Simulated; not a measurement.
**H2: geometry optimisation, by script**

What geometry does H2 take? A script is to give a geometry optimisation; the system is H2.

Computed with the Python package of the program. Level of theory: B3LYP/def2-TZVP.

**What was measured.**

H₂ is two protons held by a single σ bond made of one electron pair, and its light nuclei make zero-point motion and isotopic mass matter in almost every measured energy. Coulomb explosion imaging of a supersonic jet gives an equilibrium distance of 1.34 a.u., from a Morse fit to the measured potential [9]. This is unusually short against the accepted value of about 1.4 a.u. and is a poor test of a calculated bond length.

The strength of the bond has been measured very precisely in D₂. Laser spectroscopy of a supersonic beam gives an adiabatic ionization energy of 124745.39374 ± 0.00003 cm⁻¹ between rovibrational ground levels, and a thermochemical cycle then gives D₀ = 36748.36228 ± 0.00003 cm⁻¹ for the centroid of the N = 0 level [5]. The static well depth of D₂ is greater than D₀ by the zero-point energy, roughly 0.19 eV. The static adiabatic ionization energy lies above the measured one by roughly 0.09 eV, because the ion is more weakly bound and has less zero-point energy.

Rotation of H₂ appears in the Raman spectrum of para-enriched gas at about 3 bar and room temperature, with lines at 355 (J = 0→2), 586 (1→3), 812 (2→4) and 1032 cm⁻¹ (3→5) [6]. High in the ground-state well, the v = 11 levels of H₂ with J = 1, 3, 4 and 5 lie at 32937.7554 ± 0.0016, 33186.4791 ± 0.0016, 33380.1025 ± 0.0033 and 33615.5371 ± 0.0018 cm⁻¹ above v = 0, J = 0; they were extracted from two-photon EF–X transitions using known EF level energies [7]. They test the anharmonic part of the potential, not a harmonic frequency.

Electronic excitation weakens the bond. In VUV absorption of D₂, the B state has its v = 0 and v = 1 levels (J = 0) at 90633.47 and 91575.79 cm⁻¹ above the ground level, each ± 0.03 cm⁻¹ [4], a much smaller vibrational spacing than in the ground state. The C ¹Πᵤ⁻ level with v = 0, J = 1 lies at 99424.672 ± 0.006 cm⁻¹, an earlier laser value quoted in [4]. The Q(1) line of the D–X (0,0) band of D₂ is at 113162.66 ± 0.06 cm⁻¹ [8].

Electron energy loss shows broader envelopes. Fits averaged over beam energies of 14–25 keV put the main excitation peak at 12.67 ± 0.02 eV in H₂ and 12.80 ± 0.04 eV in D₂, for gas at about 30 K [2]. A fit with three excitation peaks at 18.6 keV, on gas with 96 % D₂, gives 11.793 ± 0.020, 12.730 ± 0.005 and 14.875 ± 0.011 eV [3]. The two D₂ values near 12.8 eV are not the same quantity: the first is the only excitation peak in its fit, the second is one of three.

The closed shell interacts only weakly with rare gases. At room temperature, the second virial coefficient of the deuteron shielding of dilute D₂, after subtraction of an estimated bulk susceptibility term, is −0.55 ± 0.20 in He, 0.27 ± 0.09 in Ne and −3.78 ± 0.62 ppm mL/mol in Ar [1]. The Ne value is a small difference of two large terms and is opposite in sign to the calculated −0.38 ppm mL/mol, so its sign is not secure.

Sources

[1] "Weak intermolecular interactions in gas-phase NMR" (2011, arXiv:1107.5261)
[2] "Electron scattering on hydrogen and deuterium molecules at 14-25 keV by the "Troitsk nu-mass" experiment" (2016, arXiv:1603.04243)
[3] "Precision measurement of the electron energy-loss function in tritium and deuterium gas for the KATRIN experiment" (2021, arXiv:2105.06930)
[4] "VUV Fourier-transform absorption study of the Lyman and Werner bands in D2" (2012, arXiv:1204.3024)
[5] "Improved Ionization and Dissociation Energies of the Deuterium Molecule" (2022, arXiv:2202.00532)
[6] "Reconversion of Parahydrogen Gas in Surfactant-Coated Glass NMR Tubes" (2023, doi:10.3390/molecules28052329)
[7] "Precision measurements and test of molecular theory in highly excited vibrational states of H2 (v = 11)" (2016, doi:10.1007/s00340-016-6570-1)
[8] "VUV Spectroscopic Study of the D^1\Pi State of Molecular Deuterium" (2013, arXiv:1301.0415)
[9] "Determination of the He-He, Ne-Ne, Ar-Ar, and H$_{2}$ interaction potential by wave function imaging" (2018, arXiv:1802.02787)

The values used for the comparison:

A printed reference work, textbook reports, for the gas of H2: rotational constant 60.853 cm⁻¹.

How close the calculation comes is told below.

## (1) The system

Bond lengths: H1–H2 0.708 Å.

The script holds or builds the structure itself.

## (2) The code

opt_h2.py

```python
import itertools
import logging
import sys

import dft as az
from ase.data import atomic_numbers, covalent_radii
import numpy as np

logging.basicConfig(stream=sys.stdout, format="%(levelname)s:%(name)s:%(message)s")
log = logging.getLogger("dft_job")
log.setLevel(logging.INFO)

BASIS = "def2-TZVP"
FUNCTIONAL = "b3lyp"

system = (
    az.Crystal.molecule()
    .atom("H", [0.354, 0.0, 0.0])
    .atom("H", [-0.354, 0.0, 0.0])
)

base = (
    system.calculation()
    .basis(gaussian=BASIS)
    .functional(FUNCTIONAL)
)
symbols = [site.symbol for site in system.cartesian_sites]
start = np.array([site.position_ang for site in system.cartesian_sites], dtype=float)
def progress(event):
    if event["event"] == "relax_step":
        row = event["data"]
        log.info(f"step {row['step']:3d}  E = {row['lagrangian_ev']:.6f} eV  largest force component {row['allowed_force_max_ev_ang']:.4f} eV/A")


rep = base.relax(force_tolerance=0.005).session().plan().execute(on_event=progress).report
end = np.array(rep["positions_ang"])

for key in ("converged", "free_energy_ev", "reference_energy_ev", "n_frozen", "n_occupied", "n_virtual"):
    log.info(f"{key:22s} {rep[key]}")

radius = [covalent_radii[atomic_numbers[s]] for s in symbols]
span = lambda where, i, j: np.linalg.norm(where[i] - where[j])
bonded = [(i, j) for i, j in itertools.combinations(range(len(symbols)), 2) if min(span(start, i, j), span(end, i, j)) < 1.2 * (radius[i] + radius[j])]
log.info("pair        before    after (A)")
for i, j in bonded:
    print(f"{symbols[i]}{i}-{symbols[j]}{j}".ljust(10), f"{span(start, i, j):8.4f} {span(end, i, j):8.4f}")

charges = rep["charge_distribution"]
print("dipole moment", round(4.803205 * float(np.linalg.norm(charges["dipole_moment_e_ang"])), 3), "D")
print("Mulliken:", [(s, round(q, 3)) for s, q in zip(symbols, charges["mulliken_charges_e"])])
```

## (3) Running it

Launch:

```
> python opt_h2.py
```

Output:

```text
INFO:dft_job:step   1  E = -32.074502 eV  largest force component 1.4629 eV/A
INFO:dft_job:step   2  E = -32.099539 eV  largest force component 0.1306 eV/A
INFO:dft_job:step   3  E = -32.099770 eV  largest force component 0.0037 eV/A
INFO:dft_job:converged              True
INFO:dft_job:free_energy_ev         -32.09991165944009
INFO:dft_job:reference_energy_ev    -32.09991165944009
INFO:dft_job:n_frozen               0
INFO:dft_job:n_occupied             [1, 1]
INFO:dft_job:n_virtual              [11, 11]
INFO:dft_job:pair        before    after (A)
H0-H1        0.7080   0.7438
dipole moment 0.0 D
Mulliken: [('H', -0.0), ('H', 0.0)]
```

It took 0.9 s on 1 thread of AMD EPYC 7R43 (Zen 3), shared host; peak memory 0.15 GiB.

Lines on the test bed's own set-up are left out of the output.

## (4) What the engine kept of the run

From the engine's report, whether the script printed it or not:

| item | value |
| --- | --- |
| SCF cycles in all | 38 |
| orbitals | 12 |
| total energy (eV) | -32.09991 |

## (5) The relaxation, step by step

Relaxation path:

| step | energy from step 1 (eV) | largest force component (eV/Å) |
| --- | --- | --- |
| 1 | 0.0000 | 1.4629 |
| 2 | -0.0250 | 0.1306 |
| 3 | -0.0253 | 0.0037 |

Step 1 is the start.

Before: Bond lengths: H1–H2 0.708 Å.

After: Bond lengths: H1–H2 0.744 Å.

## (6) Results

```
                    quantity        value
                total energy  -32.0999 eV
               dipole moment       0.00 D
     moves of the relaxation            2
               energy gained     0.025 eV
last largest force component  0.0037 eV/Å
```

The relaxed geometry gives a rotational constant B of 60.466 cm⁻¹ for the commonest isotopes; measured is 60.853 cm⁻¹ (a printed reference work, textbook), a miss of -0.6 %. The relaxation took 2 moves; the largest shift is 0.018 Å. Caveats:
- The end point is the stationary point reached from this start; no frequency run checks that it is a minimum, and the basis set is modest.
- b3lyp holds the VWN-RPA fit, as in Gaussian; the form of ORCA and Turbomole is b3lyp5.
